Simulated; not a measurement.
# SiC: a relaxation

Aim: relax the cell and atoms of SiC.

Program: an electronic-structure code. Level of theory: DFT r2SCAN, scalar-relativistic, plane waves, PAW. These are calculated values, not measurements.

**The experiment to reproduce.**

The hexagonal space group P6₃mc covers several stackings of SiC, so each value below belongs to the polytype named.

For 6H at 292 K, polarised infrared reflectance puts the E1(TO) mode at 797.5 cm⁻¹ and the LO mode for E ⊥ c at a wavelength of 10.26 µm [2]. The TO value is a one-oscillator fit to a gray crystal, with reflectance scaled to a 97% maximum; the colour is linked to impurities that should not affect the main band [2].

For E ∥ c, A1(TO) is fitted at 787.8 cm⁻¹; its position is hard to constrain but clearly below that for E ⊥ c [2]. The corresponding A1(LO) is 966.9 cm⁻¹ with one oscillator and 968.9 cm⁻¹ with four [2]. Compiled 6H dielectric constants along c are 10.03 (static) and 6.70 (high-frequency) [3]. Their ratio, about 1.5, matches the squared LO/TO frequency ratio; this is a consistency check rather than independent support, since static constants of SiC are commonly derived from phonon frequencies by this very relation.

The four-oscillator fit adds weak features at 836.0 (broad), 883.7 and 888.5 cm⁻¹; the source suggests that impurities are connected with the strength of the folded modes [2]. A synthetic moissanite gem shows a further weak mode at 970.0 cm⁻¹ for E ⊥ c, which the source finds consistent with zone folding [2].

Hard X-ray photoemission from n-type 4H wafers, through about 10 nm of annealed SiO₂ on the Si face, gives C 1s at 282.7 eV, alike for four annealing atmospheres [6]. For the N₂-annealed sample, Si 1s lies at 1840.5 ± 0.1 eV, and Si 2s at 151.8 and 151.9 ± 0.1 eV with 6 and 4 keV photons [6]. These energies depend on the Fermi level, so splittings compare better with theory than absolute positions.

Compiled 6H bond lengths are 1.886 Å (three bonds) and 1.894 Å (along the stacking axis) [7]. Compiled cyclotron-resonance masses for 6H are 0.66 ± 0.02 (perpendicular) and 1.85 ± 0.03 m₀ (parallel) for holes, and 0.48 ± 0.02 m₀ for electrons (perpendicular) [8].

The compiled 6H indirect gap, 3.02 eV, is labelled room temperature [4] but matches the known low-temperature excitonic gap. Zero-point motion and exciton binding both place such an edge below a static quasiparticle gap.

Raman lines of a natural 6H grain from siliceous breccia include A1(LO) at 963.0 ± 0.3 cm⁻¹, below both infrared results, and E2(TO) at 762.0 and 783.0 ± 0.3 cm⁻¹ [1]. The E2 lines are unusual, lying some 5 cm⁻¹ below their customary positions.

Several compiled values are doubtful. The 4H c axis of 10.053 Å [3] is roughly 0.3% short. The 6H expansion along a, 4.3 × 10⁻⁶ /K [5], is too high for room temperature, where about 3 × 10⁻⁶ /K is usual. The 4H exciton binding energy of 35 meV [9] compares with a usual 20 meV. The 6H "optical phonon energy" of 0.104 eV [10] falls between the zone-centre TO and LO energies and represents neither.

Sources

[1] "Insight into the structural, elastic and electronic properties of a new orthorhombic 6O-SiC polytype" (2020, doi:10.1038/s41598-020-64415-4)
[2] "Optical properties of silicon carbide for astrophysical applications I. New laboratory infrared reflectance spectra and optical constants" (2008, arXiv:0803.1210)
[3] a printed reference work, on basic parameters of silicon carbide polytypes
[4] a printed reference work, on semiconductor band gaps, excitons and lattice parameters
[5] a printed reference work, on material properties of III-nitride semiconductors and SiC
[6] "Effects of nitridation on SiC/SiO$_2$ structures studied by hard X-ray photoelectron spectroscopy" (2019, arXiv:1912.06592)
[7] a printed reference work, on structural, mechanical and thermal properties of silicon carbide polytypes
[8] a printed reference work, on effective masses and transport in group IV semiconductors
[9] a printed reference work, on zinc oxide ultraviolet photodetectors and wide-gap semiconductors
[10] a printed reference work, on MESFET devices and semiconductor material properties

The values used for the comparison:

A printed reference work, textbook reports, for a bulk crystal of SiC at 300 K: lattice constant a 3.0806 Å; lattice constant c 15.1173 Å.

The runs below are set against these values where they give the same quantity.

### 1 The system as given

It takes space group P6_3mc (No. 186, hexagonal). Conventional cell: a = 3.077 Å, b = 3.077 Å, c = 15.098 Å, α = 90.00°, β = 90.00°, γ = 120.00°. Around Si (site symmetry 3m) lie 4 C at 1.88 to 1.89 Å. Si (site symmetry 3m) has 4 C at 1.89 Å as nearest neighbours. C (site symmetry 3m) has 4 Si at 1.88 to 1.89 Å as nearest neighbours. C (site symmetry 3m) is surrounded by 4 Si at 1.89 Å.

Structure file:

```
Si C
1.0
     3.07662    0.00000    0.00000
    -1.53831    2.66443    0.00000
     0.00000    0.00000   15.09808
Si C
6 6
Cartesian
  0.0000 1.7763 12.5765
  1.5383 0.8881 5.0275
  1.5383 0.8881 10.0629
  0.0000 1.7763 2.5138
  0.0000 0.0000 7.5450
  0.0000 0.0000 15.0940
  0.0000 0.0000 13.2013
  0.0000 0.0000 5.6522
  0.0000 1.7763 10.6894
  1.5383 0.8881 3.1404
  1.5383 0.8881 8.1759
  0.0000 1.7763 0.6269
```

Source of the structure: the Materials Project (structure only).

### 2 A first look at the start

File input.yaml:

```yaml
crystal:
  lattice:
    - [3.07662101, 0.0, 0.0]
    - [-1.53831051, 2.66443195, 0.0]
    - [0.0, 0.0, 15.09808432]
  atoms:
    - { symbol: Si, position: [0.33333333, 0.66666667, 0.83298615] }
    - { symbol: Si, position: [0.66666667, 0.33333333, 0.33298615] }
    - { symbol: Si, position: [0.66666667, 0.33333333, 0.6665006] }
    - { symbol: Si, position: [0.33333333, 0.66666667, 0.1665006] }
    - { symbol: Si, position: [0.0, 0.0, 0.49972942] }
    - { symbol: Si, position: [0.0, 0.0, 0.99972942] }
    - { symbol: C, position: [0.0, 0.0, 0.87436641] }
    - { symbol: C, position: [0.0, 0.0, 0.37436641] }
    - { symbol: C, position: [0.33333333, 0.66666667, 0.70799678] }
    - { symbol: C, position: [0.66666667, 0.33333333, 0.20799678] }
    - { symbol: C, position: [0.66666667, 0.33333333, 0.54152164] }
    - { symbol: C, position: [0.33333333, 0.66666667, 0.04152164] }
basis:
  ecutwfc: 500
kpoints:
  mp_grid: { grid: [6, 6, 2] }
hamiltonian:
  xc: r2scan
scf:
  occupations: { method: gaussian, width: 0.1 }
output:
  forces: true
  stress: true
  eigenvalues: true
```

Run with:

```sh
$ dft run input.yaml --threads 8 --pin off --max-ram 20480MiB --backend cpu --events-out ev --progress --plain --runs-dir out
```

The program printed, shortened:

```text
[...]
SCF converged after 8 iterations
Free energy (F): -5347.976469 eV
[...]
E sigma→0 (E₀):  -5347.976469 eV
Fermi energy:    10.643602 eV
[...]
--- Forces (eV/Å), atoms counted from 1 ---
  atom   1  Si     0.00000000    -0.00000000     0.00534878
  atom   2  Si    -0.00000000     0.00000000     0.00534878
  atom   3  Si     0.00000000    -0.00000000     0.00442593
  atom   4  Si    -0.00000000     0.00000000     0.00442593
  atom   5  Si     0.00000000    -0.00000000    -0.00229911
  atom   6  Si    -0.00000000     0.00000000    -0.00229911
  atom   7  C      0.00000000     0.00000000    -0.00357458
  atom   8  C      0.00000000    -0.00000000    -0.00357458
[...]
--- Stress (GPa, compression-positive) ---
        0.472701      -0.000000       0.000000
       -0.000000       0.472701       0.000000
        0.000000       0.000000       0.305653
  P = ⅓ Tr σ = 0.4170 GPa (4.170 kbar)
--- Band table (eV; the first three rows and the last of 14) ---
[...]
```

Wall time 4.2 s (8 threads of Intel Xeon at 2.50GHz (Skylake/Cascade Lake), shared host); peak memory 0.72 GiB.

From the probe: pressure 0.4 GPa, largest force 0.01 eV/Å, gap on this mesh 2.39 eV. By this gap the next run takes a mesh of 12×12×2 and a smearing of 0.02 eV.

[end of part 1 of 3]
